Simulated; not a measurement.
**MnAlGe: further runs on the relaxed cell**

The task, for MnAlGe: see whether it has a gap, which orbitals make up the states near it and how charge is shared, see how the gap depends on the functional and relax it again with other functionals.

Program: an electronic-structure code. Level of theory: DFT PBE, scalar-relativistic, plane waves, PAW. These are calculated values, not measurements.

3 further runs of the same task are left out: 1 that didn't finish, 2 set aside as unsound or not needed.

**Measured values to compare with.**

From a printed reference work, monograph, for a bulk crystal of MnAlGe: lattice constant a 3.914 Å; lattice constant c 5.933 Å.

How close the calculation comes is told below.

### Step 1. The structure to begin with

The structure is tetragonal, space group P4/nmm (No. 129). Conventional cell: a = 3.889 Å, b = 3.889 Å, c = 5.915 Å, α = 90.00°, β = 90.00°, γ = 90.00°. Mn (site symmetry -4m2) has 4 Ge at 2.55 Å and 4 Al at 2.61 Å and 4 Mn at 2.75 Å as nearest neighbours. Al (site symmetry 4mm) has 5 Ge at 2.53 to 2.75 Å and 4 Mn at 2.61 Å as nearest neighbours. Ge (site symmetry 4mm) has 5 Al at 2.53 to 2.75 Å and 4 Mn at 2.55 Å as nearest neighbours.

Structure file:

```cif
data_structure
_symmetry_space_group_name_H-M 'P 1'
_symmetry_Int_Tables_number 1
_cell_length_a 3.8887
_cell_length_b 3.8887
_cell_length_c 5.9150
_cell_angle_alpha 90.000
_cell_angle_beta 90.000
_cell_angle_gamma 90.000
_cell_volume 89.44
loop_
_atom_site_label
_atom_site_type_symbol
_atom_site_fract_x
_atom_site_fract_y
_atom_site_fract_z
_atom_site_occupancy
Mn1 Mn 0.00000 0.00000 0.00000 1
Mn2 Mn 0.50000 0.50000 0.00000 1
Al1 Al 0.50000 0.00000 0.70579 1
Al2 Al 0.00000 0.50000 0.29421 1
Ge1 Ge 0.50000 0.00000 0.27785 1
Ge2 Ge 0.00000 0.50000 0.72215 1
```

It is the result of an earlier relaxation at this level (volume 14.91 Å³/atom; gap on the mesh: none (metal), site moments up to 1.9 μB).

### Step 2. Static run: bands, density of states and charges

Contents of input.yaml:

```yaml
crystal:
  lattice:
    - [3.8886598224, 0.0, 0.0]
    - [0.0, 3.8886598224, 0.0]
    - [0.0, 0.0, 5.9150168784]
  atoms:
    - { symbol: Mn, position: [0.0, 0.0, 0.0], spin: 2.14 }
    - { symbol: Mn, position: [0.5, 0.5, 0.0], spin: 2.14 }
    - { symbol: Al, position: [0.5, 0.0, 0.7057863758] }
    - { symbol: Al, position: [0.0, 0.5, 0.2942136242] }
    - { symbol: Ge, position: [0.5, 0.0, 0.2778542876] }
    - { symbol: Ge, position: [0.0, 0.5, 0.7221457124] }
basis:
  ecutwfc: 420
kpoints:
  mp_grid: { grid: [10, 10, 6] }
  band_path:
    path:
      - [[0.0, 0.0, 0.0], [0.0, 0.5, 0.0], [0.5, 0.5, 0.0], [0.0, 0.0, 0.0], [0.0, 0.0, 0.5], [0.0, 0.5, 0.5], [0.5, 0.5, 0.5], [0.0, 0.0, 0.5]]
      - [[0.0, 0.5, 0.0], [0.0, 0.5, 0.5]]
      - [[0.5, 0.5, 0.0], [0.5, 0.5, 0.5]]
    npoints: 14
hamiltonian:
  xc: pbe
scf:
  occupations: { method: gaussian, width: 0.1 }
  n_extra_bands: 15
output:
  forces: true
  stress: true
  eigenvalues: true
  populations: true
  dos: { projected: true, de: 0.02, nscf_kmesh: { grid: [15, 15, 9] } }
  bader: true
  write_density: true
  write_potential: true
  elf: true
  volumetric_format: npy
magnetization:
  spin_polarized: true
checkpoint:
  read: start.run
  write: ck
  compress: false
  write_wavefunctions: false
  write_every: 100000
```

Launch:

```
$ dft run input.yaml --threads 1 --pin off --max-ram 2560MiB --backend cpu --events-out ev --progress --plain --runs-dir out
```

The log of the run:

```text
Warning: checkpoint.read: spin seed differs: saved 40ada9f5d77e…, current 68e6d2eb958f…; the loaded state replaces the seed-built initial guess (but the starting_ns of a DFT+U solve that opens without the state's occupation matrices), so the run may converge into the producing seed's basin, or, where the symmetry group that follows from this deck's starting moments and starting_ns does not hold the saved magnetisation, lose that magnetisation at its first build. Where atoms have moved since the state was saved, this difference can also decide whether moments are moved with them. A self-consistent run of this deck without the state starts from its starting moments and, under a DFT+U term, its starting_ns
Warning: RAYON_NUM_THREADS=1 ignored (pool sized by the plan → 1); use --threads N
scf.n_extra_bands = 15 over 32 filled bands (N_el = 64.0): the run solves 47 bands
Engine: dft, x86_64-unknown-linux-gnu
Pseudopotentials: kind: paw
Pseudopotential: Mn, paw, valence charge 15, recommended cutoff 420 eV (normal), Mn.paw
Pseudopotential: Al, paw, valence charge 3, recommended cutoff 420 eV (normal), Al.paw
Pseudopotential: Ge, paw, valence charge 14, recommended cutoff 420 eV (normal), Ge.paw
Functional definition: PBE
  parameter kappa = 0.804
  parameter beta = 0.06672455060314922
  exchange = pbe_x(kappa = kappa, mu = beta*pi^2/3)
  correlation = pbe_c(beta = beta)
Crystal: 6 atoms, lattice volume = 89.445 Å³
Basis set: ecut = 420 eV, 1771 PW (Γ), exchange–correlation on 54×54×80 points (8 copies of the dense FFT grid, shifted against one another)
Bands: 47, of which v1, the nominal top of the filled ones, is band 32 counted from 1 (31 counted from 0)
Symmetry: 16 space group operations
Space group: P4/nmm (ITA 129), of the structure as read, at distance tolerance 4.5e-5 Å
Magnetic group: BNS 129.411 (UNI 1071), of the structure as read, at distance tolerance 4.5e-5 Å
k-points: 84 of 600
Non-local potential: Mn, projectors of the file, l = 0: 3, l = 1: 2, l = 2: 3, l = 3: 1
Non-local potential: Al, projectors of the file, l = 0: 2, l = 1: 2, l = 2: 1
Non-local potential: Ge, projectors of the file, l = 0: 2, l = 1: 2, l = 2: 3, l = 3: 1
PAW form: soft (Blöchl's): semilocal exchange-correlation on the pseudo side does not see the compensation charge
PAW one-centre angular grid: Mn, 590 points (default); XC on 64 Gauss nodes
PAW one-centre angular grid: Al, 110 points (default); XC on 64 Gauss nodes
PAW one-centre angular grid: Ge, 590 points (default); XC on 64 Gauss nodes
Initial density: read from a saved state, or passed on in memory by an earlier SCF of this step, an earlier step, the calling program or the single point that the run made first
Starting moments: Σ|m| = 4.28 μB on 2 of 6 sites; this step starts from the density that it was given
Initial wavefunctions: pseudopotential atomic-orbital guess
Functional: x = pbe(κ = 0.804, μ = 0.2195149727645171), c = pbe(β = 0.06672455060314922)
iter 1 solved again at ethr=1.07e-7 eV; its pass at ethr=3.10e-3 eV (dr2=6.83e-5 eV) is discarded
SCF iter   1: F=—  HF=-17463.843264 eV  |F-HF|=—  |Δ(HF+E_count)|=         —  Δρ=1.63e-7 (↑1.63e-7 ↓1.59e-7)  dr2=1.01e-10  dr2_m=5.12e-12  M=3.865 μB ∫|m|=4.351 μB  β_m=0.30  ethr=1.07e-7  ⟨swp⟩=3.0  Hψ=48915  notcnv=0
eigensolver tolerance schedule: the retry pair's looser diagonalisation over-reported the residual by 675074.83 of it (diagonalisation noise at an unbounded share of the residual, at the tolerance the schedule requests for it); recorded, not acted on — ethr = c·dr2/N_el stays at c = 1.0e-1
preconditioner: auto → Kerker (q_TF=auto, 2.580 Å⁻¹)  [metal: Δε(μ)=0.001 eV  Ē_g=17.054 eV  σ=0.100 eV  W_gap=0.00  n_scr=28 (ndim 8)  ℏωp=27.2 eV  f_vac=0.000  D(μ)=2.96/eV (n_scr^D=20)]
spin=Collinear: Kerker preconditioning applied to the charge; magnetization (m = ρ↑ − ρ↓) channel mixes plain (no charge-response kernel on spin).
SCF iter   2: F=-17463.843264 eV  HF=-17463.843264 eV  |F-HF|=7.28e-12  |Δ(HF+E_count)|=   6.04e-9  Δρ=5.04e-8 (↑4.98e-8 ↓5.04e-8)  dr2=7.28e-12  dr2_m=2.17e-13  M=3.865 μB ∫|m|=4.351 μB  ethr=1.00e-12  ⟨swp⟩=10.9  Hψ=48093  notcnv=0
SCF 1 converged in 2 iterations: F = -17463.843264 eV  dr2 = 7.28e-12
NSCF: frozen V_eff on 129 k-points
NSCF: frozen V_eff on 180 k-points
SCF converged after 2 iterations
Magnetization: 3.8648 μB (33.9324 up, 30.0676 down)
Absolute magnetization: 4.3543 μB (∫|ρ↑−ρ↓|, with the PAW one-centre terms)
Spin contamination: 0.1345 ħ² per cell (⟨S²⟩ above its minimum at these occupations)
Per-site moments (μB) at R_I (Å): [(1.9439420839036574, 1.0501794012565036), (1.9439420839036565, 1.0501794012565036), (-0.023400048374335167, 1.0441305288611824), (-0.02340004837433535, 1.0441305288611824), (-0.05012952489288415, 1.0441305288611824), (-0.050129524892883935, 1.0441305288611824)]
Free energy (F): -17463.843264 eV
Harris-Foulkes:  -17463.843264 eV  (|F-HF|=7.28e-12)
Internal energy: -17463.828479 eV  (E = F + TS)
E sigma→0 (E₀):  -17463.835871 eV
Entropy (-TS):   -0.014785 eV (-2.464 meV/atom)
Fermi energy:    12.720803 eV
--- Per-component energies (eV) ---
  E_band       = -683.408571
  E_kinetic    = 888.314772
  E_local      = -10089.858317  (includes V_loc(G=0)·N_el)
  E_nonlocal   = 1342.278742
  E_hartree    = 4447.898431
  E_xc         = -461.846237
  E_vxc        = -483.576162  (∫ρ·V_xc dr)
  E_paw        = -7577.716419  (= ΣΔE_a)
  E_vpaw       = -1236.365182  (= ΣTr[D̂ρ^β])
  E_aug_tail   = 0.000527  (compensation charges beyond the density's cutoff)
  E_ewald      = -6012.899977
  E_smearing   = -0.014785  (= −TS)
  E_closure    = -0.000000  (closes the sum)
  Σ components = -17463.843264   (vs F -17463.843264, Δ=0.00e0)
--- Forces (eV/Å), atoms counted from 1 ---
  atom   1  Mn     0.00000000     0.00000000    -0.00000000
  atom   2  Mn     0.00000000     0.00000000     0.00000000
  atom   3  Al     0.00000000     0.00000000     0.00299907
  atom   4  Al     0.00000000     0.00000000    -0.00299907
  atom   5  Ge     0.00000000     0.00000000    -0.00272909
  atom   6  Ge     0.00000000     0.00000000     0.00272909
  max |Σ_I F_I| component: 0.00e0 eV/Å
--- Stress (GPa, compression-positive) ---
        0.043266       0.000000       0.000000
        0.000000       0.043266       0.000000
        0.000000       0.000000       0.001652
  P = ⅓ Tr σ = 0.0294 GPa (0.294 kbar)
--- Band table (eV; the first three rows and the last of 168) ---
  k-point 0 ↑: bands = ["-67.5196", "-67.4912", "-36.3750", "-36.3750", "-36.2460", "-36.2460", "-36.2251", "-36.1936", "-11.8897", "-11.8840", "-11.8840", "-11.8797", "-11.8466", "-11.8466", "-11.8401", "-11.8401", "-11.8380", "-11.8323", "0.4417", "3.2729", "6.0486", "7.3722", "8.8280", "8.8280", "9.7657", "10.0007", "10.0007", "10.7262", "10.8861", "10.9608", "11.2446", "11.2446", "11.7178", "13.0742", "13.4386", "15.3150", "15.3150", "15.7814", "16.4951", "16.5963", "16.6905", "16.6905", "17.8604", "19.4926", "19.4926", "20.6586", "21.4249"]
  k-point 1 ↑: bands = ["-67.5196", "-67.4912", "-36.3750", "-36.3750", "-36.2460", "-36.2460", "-36.2251", "-36.1936", "-11.8893", "-11.8844", "-11.8838", "-11.8799", "-11.8467", "-11.8467", "-11.8400", "-11.8400", "-11.8378", "-11.8324", "0.5541", "2.8779", "6.4326", "7.5211", "8.7217", "8.7217", "9.7663", "10.2285", "10.2285", "10.6201", "10.7492", "10.9238", "11.2502", "11.2502", "11.7178", "13.0742", "13.8592", "14.5441", "14.5441", "15.4320", "16.0373", "16.8410", "17.3261", "17.6179", "17.6179", "19.6469", "19.6469", "21.2975", "21.5887"]
  k-point 2 ↑: bands = ["-67.5196", "-67.4912", "-36.3750", "-36.3750", "-36.2460", "-36.2460", "-36.2251", "-36.1936", "-11.8883", "-11.8854", "-11.8833", "-11.8805", "-11.8467", "-11.8467", "-11.8399", "-11.8399", "-11.8375", "-11.8326", "0.8854", "2.1371", "6.9208", "8.0413", "8.5659", "8.5659", "9.7674", "10.2530", "10.5597", "10.6768", "10.6768", "11.0045", "11.2885", "11.2885", "11.7177", "13.0742", "13.5717", "13.5717", "14.6073", "14.9644", "14.9738", "17.0010", "17.0964", "19.0463", "19.0463", "20.1170", "20.1170", "21.1039", "21.4472"]
  k-point 83 ↓: bands = ["-65.3737", "-65.3737", "-34.3021", "-34.3021", "-34.1437", "-34.1437", "-34.1267", "-34.1267", "-11.9049", "-11.9049", "-11.8826", "-11.8826", "-11.8572", "-11.8572", "-11.8520", "-11.8520", "-11.8415", "-11.8415", "3.8020", "3.8020", "7.3269", "7.3269", "7.3935", "7.3935", "7.6223", "7.6223", "10.5603", "10.5603", "11.4106", "11.4106", "13.1225", "13.1225", "13.5806", "13.5806", "14.6699", "14.6699", "15.5649", "15.5649", "17.1571", "17.1571", "17.7468", "17.7468", "19.6756", "19.6756", "23.0796", "23.0796", "24.9522"]
--- Löwdin populations: 6 sites ---
  site symbol       q [e]    m [muB]
     0     Mn     14.5402     2.0664
     1     Mn     14.5402     2.0664
     2     Al      2.9631    -0.0482
     3     Al      2.9631    -0.0482
     4     Ge     14.3092    -0.0934
     5     Ge     14.3092    -0.0934
  spilling = 0.005859 (of n_electrons = 64.000000)
--- Bader charges: 6 sites ---
  site symbol  charge [e]  shift [e]    m [muB]
     0     Mn     -0.1915     0.0007     2.0335
     1     Mn     -0.1915     0.0007     2.0335
     2     Al      1.4012     0.0028    -0.0265
     3     Al      1.4012     0.0028    -0.0265
     4     Ge     -1.2097     0.0021    -0.0746
     5     Ge     -1.2097     0.0021    -0.0746
  estimated error of the sums over rays = 7.9e-4 e
```

It took 6.5 min on 1 thread of Intel Xeon at 2.50GHz (Skylake/Cascade Lake), shared host; peak memory 0.88 GiB.

start.run is the saved state of the run that this one goes on from.

Site by site:

```tsv
atom	moment in the atom's sphere (μB)	Löwdin electrons	Bader charge (e)	Bader volume (Å³)
Mn1	1.94	14.54	-0.19	13.3
Mn2	1.94	14.54	-0.19	13.3
Al3	-0.02	2.96	+1.40	9.1
Al4	-0.02	2.96	+1.40	9.1
Ge5	-0.05	14.31	-1.21	22.3
Ge6	-0.05	14.31	-1.21	22.3
```

The Löwdin counts miss 0.38 of the 64 electrons, which the atomic orbitals do not span, so they are no charges.

bands.tsv at the labelled points (eV, zero at the Fermi level; the bands nearest the Fermi level):

| point | band 29 dn | band 33 up | band 30 dn | band 34 up | band 31 dn | band 32 dn | band 35 up | band 33 dn |
| --- | --- | --- | --- | --- | --- | --- | --- | --- |
| Γ | -0.84 | -1.00 | -0.78 | 0.35 | 0.49 | 0.49 | 0.72 | 0.66 |
| X | -1.02 | -1.07 | -1.02 | -1.07 | 0.19 | 0.19 | 0.86 | 0.55 |
| M | -1.77 | -1.23 | -1.77 | -1.23 | 0.40 | 0.40 | -0.15 | 0.86 |
| Γ | -0.84 | -1.00 | -0.78 | 0.35 | 0.49 | 0.49 | 0.72 | 0.66 |
| Z | -1.64 | -1.00 | -0.49 | 0.35 | 0.48 | 0.48 | 0.38 | 1.36 |
| R | -1.28 | 0.39 | -1.28 | 0.39 | 0.18 | 0.18 | 1.45 | 1.01 |
| A | -1.31 | -1.24 | -1.31 | -1.24 | 0.40 | 0.40 | 0.67 | 0.86 |
| Z | -1.64 | -1.00 | -0.49 | 0.35 | 0.48 | 0.48 | 0.38 | 1.36 |
| X | -1.02 | -1.07 | -1.02 | -1.07 | 0.19 | 0.19 | 0.86 | 0.55 |
| R | -1.28 | 0.39 | -1.28 | 0.39 | 0.18 | 0.18 | 1.45 | 1.01 |
| M | -1.77 | -1.23 | -1.77 | -1.23 | 0.40 | 0.40 | -0.15 | 0.86 |
| A | -1.31 | -1.24 | -1.31 | -1.24 | 0.40 | 0.40 | 0.67 | 0.86 |

States per cell in windows of 1 eV, from dos.tsv and pdos.tsv (zero at the Fermi level):

| from | to | total | Mn 3d | Al 3s | Al 3p | Ge 4p |
| --- | --- | --- | --- | --- | --- | --- |
| -8 | -7 | 0.43 | 0.02 | 0.12 | 0.02 | 0.20 |
| -7 | -6 | 2.23 | 0.27 | 0.53 | 0.24 | 0.88 |
| -6 | -5 | 1.59 | 0.34 | 0.28 | 0.22 | 0.55 |
| -5 | -4 | 2.21 | 0.58 | 0.19 | 0.49 | 0.75 |
| -4 | -3 | 3.73 | 1.47 | 0.14 | 0.70 | 1.20 |
| -3 | -2 | 5.33 | 3.05 | 0.13 | 0.65 | 1.29 |
| -2 | -1 | 6.14 | 4.77 | 0.11 | 0.45 | 0.59 |
| -1 | 0 | 2.29 | 1.53 | 0.05 | 0.26 | 0.30 |
| 0 | 1 | 5.05 | 3.81 | 0.07 | 0.43 | 0.47 |
| 1 | 2 | 3.13 | 1.75 | 0.20 | 0.34 | 0.51 |
| 2 | 3 | 2.86 | 0.68 | 0.49 | 0.59 | 0.43 |
| 3 | 4 | 2.86 | 0.45 | 0.32 | 0.76 | 0.42 |
| 4 | 5 | 3.11 | 0.35 | 0.23 | 0.90 | 0.53 |
| 5 | 6 | 3.02 | 0.25 | 0.20 | 0.85 | 0.63 |

Below -8 eV lie 40 or so more states.

Density in a lattice plane of the grid's cell (edges 3.89 and 5.92 Å, at 0.000 of the third edge), which holds Mn and Al and Ge.

Values in e/Å³, 12 rows by 8 columns:
```
 8.12  2.47  0.33  0.22  0.20  0.22  0.33  2.47
 0.44  0.33  0.27  0.24  0.19  0.24  0.27  0.33
 0.16  0.19  0.22  0.13  0.07  0.13  0.22  0.19
 0.10  0.12  0.17  0.10  0.05  0.10  0.17  0.12
 0.06  0.08  0.14  0.21  0.23  0.21  0.14  0.08
 0.05  0.07  0.14  0.29  0.43  0.29  0.14  0.07
 0.06  0.09  0.21  0.52  0.86  0.52  0.21  0.09
 0.10  0.15  0.36  2.79 16.73  2.79  0.36  0.15
 0.16  0.22  0.45  5.02 39.68  5.02  0.45  0.22
 0.44  0.35  0.37  0.72  1.46  0.72  0.37  0.35
 8.12  2.48  0.35  0.29  0.31  0.29  0.35  2.48
28.44  8.21  0.43  0.20  0.20  0.20  0.43  8.21
```
Columns run along the first of these edges and rows up along the second, over one cell in 8 and 12 even steps from the bottom left corner. Atoms in the plane (fractional): Mn at (0.00, 0.00), Al at (0.50, 0.71), Ge at (0.50, 0.28).

ELF in the same plane.

Values, 12 rows by 8 columns:
```
0.65 0.38 0.18 0.42 0.45 0.42 0.18 0.38
0.18 0.20 0.46 0.49 0.28 0.49 0.46 0.20
0.30 0.40 0.55 0.11 0.13 0.11 0.55 0.40
0.21 0.29 0.38 0.05 0.16 0.05 0.38 0.29
0.08 0.14 0.36 0.60 0.63 0.60 0.36 0.14
0.04 0.10 0.46 0.83 0.91 0.83 0.46 0.10
0.08 0.18 0.49 0.53 0.49 0.53 0.49 0.18
0.21 0.33 0.39 0.20 0.01 0.20 0.39 0.33
0.30 0.41 0.41 0.14 0.02 0.14 0.41 0.41
0.18 0.20 0.45 0.36 0.25 0.36 0.45 0.20
0.65 0.37 0.18 0.39 0.39 0.39 0.18 0.37
0.90 0.65 0.14 0.28 0.33 0.28 0.14 0.65
```
Columns run along the first of these edges and rows up along the second, over one cell in 8 and 12 even steps from the bottom left corner. Atoms in the plane (fractional): Mn at (0.00, 0.00), Al at (0.50, 0.71), Ge at (0.50, 0.28).

Both are smooth fields of the valence electrons: close to the nuclei they are not physical.

Spin density (up less down) in a lattice plane of the grid's cell (edges 3.89 and 5.92 Å, at 0.000 of the third edge), which holds Mn and Al and Ge.

Ten even steps from '0' (-0.02 e/Å³) to '9' (4.11 e/Å³):
```
5420000000000024
0000000000000000
0000000000000000
0000000000000000
0000000000000000
0000000000000000
0000000000000000
0000000000000000
0000000000000000
0000000000000000
0000000000000000
0000000000000000
0000000000000000
0000000000000000
0000000000000000
0000000000000000
0000000000000000
0000000000000000
5420000000000024
9731000000000137
```
Columns run along the first of these edges and rows up along the second, over one cell in 16 and 20 even steps from the bottom left corner. Atoms in the plane (fractional): Mn at (0.00, 0.00), Al at (0.50, 0.71), Ge at (0.50, 0.28).

Maxima of ELF outside the ion cores: 0.92 on the Al–Ge line, 1.0 Å from Al.

[end of part 1 of 3]
